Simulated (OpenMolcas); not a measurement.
**doublet [SF2]+: levels of theory compared**

We compute a comparison of 6 runs (UBHLYP/def2-TZVP, UM06-2X/def2-TZVP, UPBE0/def2-TZVP, USVWN5/def2-TZVP, UTPSS/def2-TZVP, ROMP2/def2-TZVP) of doublet [SF2]+. 

The calculation is run with OpenMolcas 26.06.

**Experimental background.**

Sulfur difluoride (SF$_2$), free molecule

Sulfur difluoride is a bent triatomic molecule with a singlet ground state, $\tilde{X}\,^1A_1$ [5]. The data below refer to the gas, except for one set of vibrational frequencies measured in a matrix.

Microwave spectroscopy gives an S–F bond length of $1.5921$ Å and an F–S–F angle of $98.20^\circ$, as compiled in a reference work [2]. A second compilation lists $158.8$ pm and $98^\circ$ [1]. The two lengths differ by about $0.4$ pm, while the angles agree to the nearest degree.

The electric dipole moment is tabulated as $3.50 \times 10^{-30}$ C m [3] and as $1.05$ D [4], which are the same value to the precision quoted.

For the vibrational fundamentals of the ground state, a compilation of gas-phase spectroscopy gives $840$ cm$^{-1}$ for the symmetric stretch $\nu_1$, $357$ cm$^{-1}$ for the bend $\nu_2$ and $809$ cm$^{-1}$ for the antisymmetric stretch $\nu_3$ [7]. Later high-resolution work on the gas places $\nu_3$ a few wavenumbers higher. Compiled values for the matrix-isolated molecule are $825.4$, $357.5$ and $799.2$ cm$^{-1}$ in the same order [6]. The matrix values of the two stretches are thus lower by about $15$ and $10$ cm$^{-1}$, whereas the bend is almost unchanged. Anharmonicity puts the observed stretching fundamentals below the corresponding harmonic frequencies, by roughly $10$ cm$^{-1}$.

Three $5p$ Rydberg states have been observed by mass-selective (3+1) resonance-enhanced multiphoton ionization of $^{32}$SF$_2$, made by a pulsed discharge through SF$_6$ and argon in a molecular beam [5]. Their 0–0 band origins, given as three-photon energies above the vibrationless level of the ground state, are $71837$ cm$^{-1}$ for $\tilde{K}(5p_1)$, $72134$ cm$^{-1}$ for $\tilde{L}(5p_2)$ and $72336$ cm$^{-1}$ for $\tilde{M}(5p_3)$ [5]. These are energies between vibrational levels, and neither vertical excitation energies nor maxima of one-photon absorption. The symmetric S–F stretch, read from the band intervals of each progression, is $915$ cm$^{-1}$ in $\tilde{K}$, $912$ cm$^{-1}$ in $\tilde{L}$ and $926$ cm$^{-1}$ in $\tilde{M}$ [5]. These three frequencies describe the excited states and are to be compared with calculations on those states, not on the ground state.

Sources

[1] a printed reference work, on bonding and geometry of period 3 fluorides
[2] a printed reference work, on gas-phase molecular structures of inorganic molecules
[3] a printed reference work, on dipole and quadrupole moments of gas molecules
[4] a printed reference work, on electric dipole moments of small molecules
[5] "Observation of the 5p Rydberg states of sulfur difluoride radical by resonance-enhanced multiphoton ionization spectroscopy" (2008, arXiv:0808.1200)
[6] a printed reference work, on vibrational frequencies of triatomic metal halide molecules
[7] a printed reference work, on vibrational frequencies of triatomic metal halides

This is context; the session makes no direct comparison.

## Step 1: Starting point

[SF2]+ has 3 atoms, charge +1, and is taken as a doublet. As SMILES of the parent species, `FSF`. Geometry: relaxed at PBE0-D4/def2-TZVP. That shape belongs to the parent species and isn't relaxed for this state.

Bond lengths: F1–S2 1.590 Å, S2–F3 1.590 Å. Angles: F1–S2–F3 98.6°.

## Step 2: A single-point energy at UBHLYP/def2-TZVP (run 1)

The input, calc.input:

```
* F2S Kohn-Sham DFT
>>> EXPORT MOLCAS_PRINT=2
&GATEWAY
BasLib = $CurrDir
Coord
3
angstrom
F        0.440140       1.116450       0.365400
S       -0.601990       0.126530      -0.315250
F        0.161840      -1.242970      -0.050150
Basis = def2-TZVP
Group = NoSym
&SEWARD
GridInput
Grid=UltraFine
End of Grid
&SCF
UHF
Charge = 1
Spin = 2
KSDFT = HYB_GGA_XC_BHANDHLYP
Thresholds = 1e-10 1e-07 1e-07 1e-05
PrOrbitals = 1 2
```

The basis set def2-TZVP is read from a file made from the Basis Set Exchange's data (not shown).

The run is started by

```console
$ export MOLCAS_MEM=1860
$ pymolcas calc.input > calc.log
```

Log:

```text
--- Start Module: gateway ---
[...]
--- Stop Module: gateway /rc=_RC_ALL_IS_WELL_ ---
--- Start Module: seward ---
[...]
      Basis functions           99
--- Stop Module: seward /rc=_RC_ALL_IS_WELL_ ---
[...]
--- Start Module: scf ---
[...]
       Convergence after  19 Iterations
[...]
::    Total KS-DFT energy                            -597.4724728624
[...]
      Total spin, S                                     0.5044226655
[...]
      Total electronic charge=   33.000000
      Total            charge=    1.000000
[...]
      Dipole Moment (debye):
      Origin of the operator (angstrom)=   -0.1116    0.0235   -0.0585
                   X= -2.4987E+00               Y=  5.2517E-01               Z= -1.3085E+00           Total=  2.8691E+00
      Center of Charge (angstrom)
[...]
--- Stop Module: scf /rc=_RC_ALL_IS_WELL_ ---
[...]
```

Wall time 32 s (1 thread of Arm Neoverse V1, shared host); peak memory 0.55 GiB.

## Step 3: The energy at UM06-2X/def2-TZVP (run 2)

The input, calc.input:

```
* F2S Kohn-Sham DFT

&gateway
  baslib = $CurrDir
  coord
  3
  bohr
  F      0.83174406     2.10978473     0.69050593
  S     -1.13759623     0.23910705    -0.59573616
  F      0.30583328    -2.34887288    -0.09476977
  basis = def2-TZVP
  group = NoSym

&seward
  gridinput
  Grid=UltraFine
  End of Grid

&scf
  uhf
  charge = 1
  spin = 2
  ksdft = M062X
  thresholds = 1e-10 1e-07 1e-07 1e-05
  prorbitals = 1 1
```

The basis set def2-TZVP is read from a file made from the Basis Set Exchange's data (not shown).

The run is started by

```console
$ export MOLCAS_MEM=1860
$ pymolcas calc.input > calc.log
```

Log:

```text
--- Start Module: gateway ---
[...]
--- Stop Module: gateway /rc=_RC_ALL_IS_WELL_ ---
--- Start Module: seward ---
[...]
      Basis functions           99
--- Stop Module: seward /rc=_RC_ALL_IS_WELL_ ---
[...]
--- Start Module: scf ---
[...]
       Convergence after  20 Iterations
[...]
::    Total KS-DFT energy                            -597.4594894954
[...]
      Total spin, S                                     0.5019690593
[...]
      Total electronic charge=   33.000000
      Total            charge=    1.000000
[...]
      Dipole Moment (debye):
      Origin of the operator (angstrom)=   -0.1116    0.0235   -0.0585
                   X= -2.4122E+00               Y=  5.0699E-01               Z= -1.2633E+00           Total=  2.7698E+00
      Center of Charge (angstrom)
[...]
--- Stop Module: scf /rc=_RC_ALL_IS_WELL_ ---
[...]
```

Wall time 47 s (1 thread of Arm Neoverse V1, shared host); peak memory 0.55 GiB.

Runs 3 to 4 aren't shown in full; the table further down has their settings and results.

## Step 4: A single-point energy at UTPSS/def2-TZVP (run 5)

The input, job.input:

```
&gateway
 baslib=$CurrDir
 coord
 3
 angstrom
 F        0.440140       1.116450       0.365400
 S       -0.601990       0.126530      -0.315250
 F        0.161840      -1.242970      -0.050150
 basis=def2-TZVP
 group=NoSym

&seward
 gridinput
 Grid=UltraFine
 End of Grid

&scf
 uhf
 charge=1
 spin=2
 ksdft=2
 1.0 MGGA_X_TPSS
 1.0 MGGA_C_TPSS
 thresholds=1e-10 1e-07 1e-07 1e-05
 prorbitals=1 1
```

The basis set def2-TZVP is read from a file made from the Basis Set Exchange's data (not shown).

The run is started by

```console
$ export MOLCAS_MEM=1860
$ pymolcas job.input > job.log
```

Log:

```text
--- Start Module: gateway ---
[...]
--- Stop Module: gateway /rc=_RC_ALL_IS_WELL_ ---
--- Start Module: seward ---
[...]
      Basis functions           99
--- Stop Module: seward /rc=_RC_ALL_IS_WELL_ ---
[...]
--- Start Module: scf ---
[...]
       Convergence after  19 Iterations
[...]
::    Total KS-DFT energy                            -597.6046276466
[...]
      Total spin, S                                     0.5023656506
[...]
      Total electronic charge=   33.000000
      Total            charge=    1.000000
[...]
      Dipole Moment (debye):
      Origin of the operator (angstrom)=   -0.1116    0.0235   -0.0585
                   X= -2.0425E+00               Y=  4.2928E-01               Z= -1.0696E+00           Total=  2.3452E+00
      Center of Charge (angstrom)
[...]
--- Stop Module: scf /rc=_RC_ALL_IS_WELL_ ---
[...]
```

Run time: 46 s. Hardware: 1 thread of Arm Neoverse V1, shared host; peak memory 0.55 GiB.

## Step 5: A single-point energy at ROMP2/def2-TZVP (run 6)

The input, mol.inp:

```
>>> EXPORT MOLCAS_PRINT=2

&GATEWAY
  BasLib
  $CurrDir
  Coord
  3
  angstrom
  F        0.440140       1.116450       0.365400
  S       -0.601990       0.126530      -0.315250
  F        0.161840      -1.242970      -0.050150
  Basis
  def2-TZVP
  Group
  NoSym

&SEWARD

&SCF
  UHF
  Charge
  1
  Spin
  2
  Thresholds
  1e-10 1e-07 1e-07 1e-05
  PrOrbitals
  1

&RASSCF
  FileOrb
  $Project.UnaOrb
  Spin
  2
  Nactel
  1 0 0
  Inactive
  16
  Ras2
  1
  OutOrbitals
  Canonical
  OrbListing
  Few

&CASPT2
  IPEA
  0.0
  Frozen
  7
```

The basis set def2-TZVP is read from a file made from the Basis Set Exchange's data (not shown).

The run is started by

```console
$ export MOLCAS_MEM=1860
$ pymolcas mol.inp > mol.log
```

Log:

```text
--- Start Module: gateway ---
[...]
--- Stop Module: gateway /rc=_RC_ALL_IS_WELL_ ---
[...]
      Basis functions           99
[...]
       Convergence after  22 Iterations
[...]
::    Total SCF energy                               -596.0972179421
[...]
      Total spin, S                                     0.5120858725
[...]
--- Start Module: rasscf ---
[...]
      Number of active orbitals                  1
[...]
      Spin quantum number                      0.5
[...]
      Active orbitals                            1
[...]
      Number of CSFs                             1
[...]
      Number of root(s) required                 1
[...]
      Convergence after  7 iterations
[...]
      printout of CI-coefficients larger than  0.05 for root  1
      energy=    -596.089858
      conf/sym  1     Coeff  Weight
             1  u   1.00000 1.00000
      Natural orbitals and occupation numbers for root  1
      sym 1:   1.000000
      ************************************************************************************************************************
      *                                                    Final results                                                     *
[...]
::    RASSCF root number  1 Total energy:   -596.08985761
[...]
      Total electronic charge=   33.000000
      Total            charge=    1.000000
[...]
      Dipole Moment (debye):
      Origin of the operator (angstrom)=   -0.1116    0.0235   -0.0585
                   X= -2.7272E+00               Y=  5.7320E-01               Z= -1.4282E+00           Total=  3.1315E+00
      Center of Charge (angstrom)
[...]
--- Stop Module: rasscf /rc=_RC_ALL_IS_WELL_ ---
[...]
--- Start Module: caspt2 ---
[...]
      E2 (Variational):          -0.6655365867
      Total energy:            -596.7553941948
[...]
      Reference weight:           0.85833
[...]
::    CASPT2 Root  1     Total energy:   -596.75539419
[...]
```

It took 20 s on 1 thread of Arm Neoverse V1, shared host; peak memory 0.55 GiB.

## Step 6: The series

```
run              level  integration grid  frozen core orbitals  energy (Eh)  HOMO energy (eV)  LUMO energy (eV)   ⟨S²⟩  wall time
  1   UBHLYP/def2-TZVP         UltraFine                     –  -597.472473            -19.10            -11.96  0.759       32 s
  2  UM06-2X/def2-TZVP         UltraFine                     –  -597.459489            -18.78            -12.19  0.754       47 s
  3    UPBE0/def2-TZVP         UltraFine                     –  -597.229451            -17.39            -12.99  0.756       31 s
  4   USVWN5/def2-TZVP         UltraFine                     –  -594.948426            -15.56            -14.40  0.751       22 s
  5    UTPSS/def2-TZVP         UltraFine                     –  -597.604628            -15.79            -13.94  0.755       46 s
  6    ROMP2/def2-TZVP                 –                     7  -596.755394                 –                 –      –       20 s
```

## Step 7: Results

| quantity | value |
| --- | --- |
| run 6: total energy | -596.75539 Eh |

**Reading.** Totals of different functionals can't be ranked against each other. All runs together took 3.3 min, the longest 47 s.
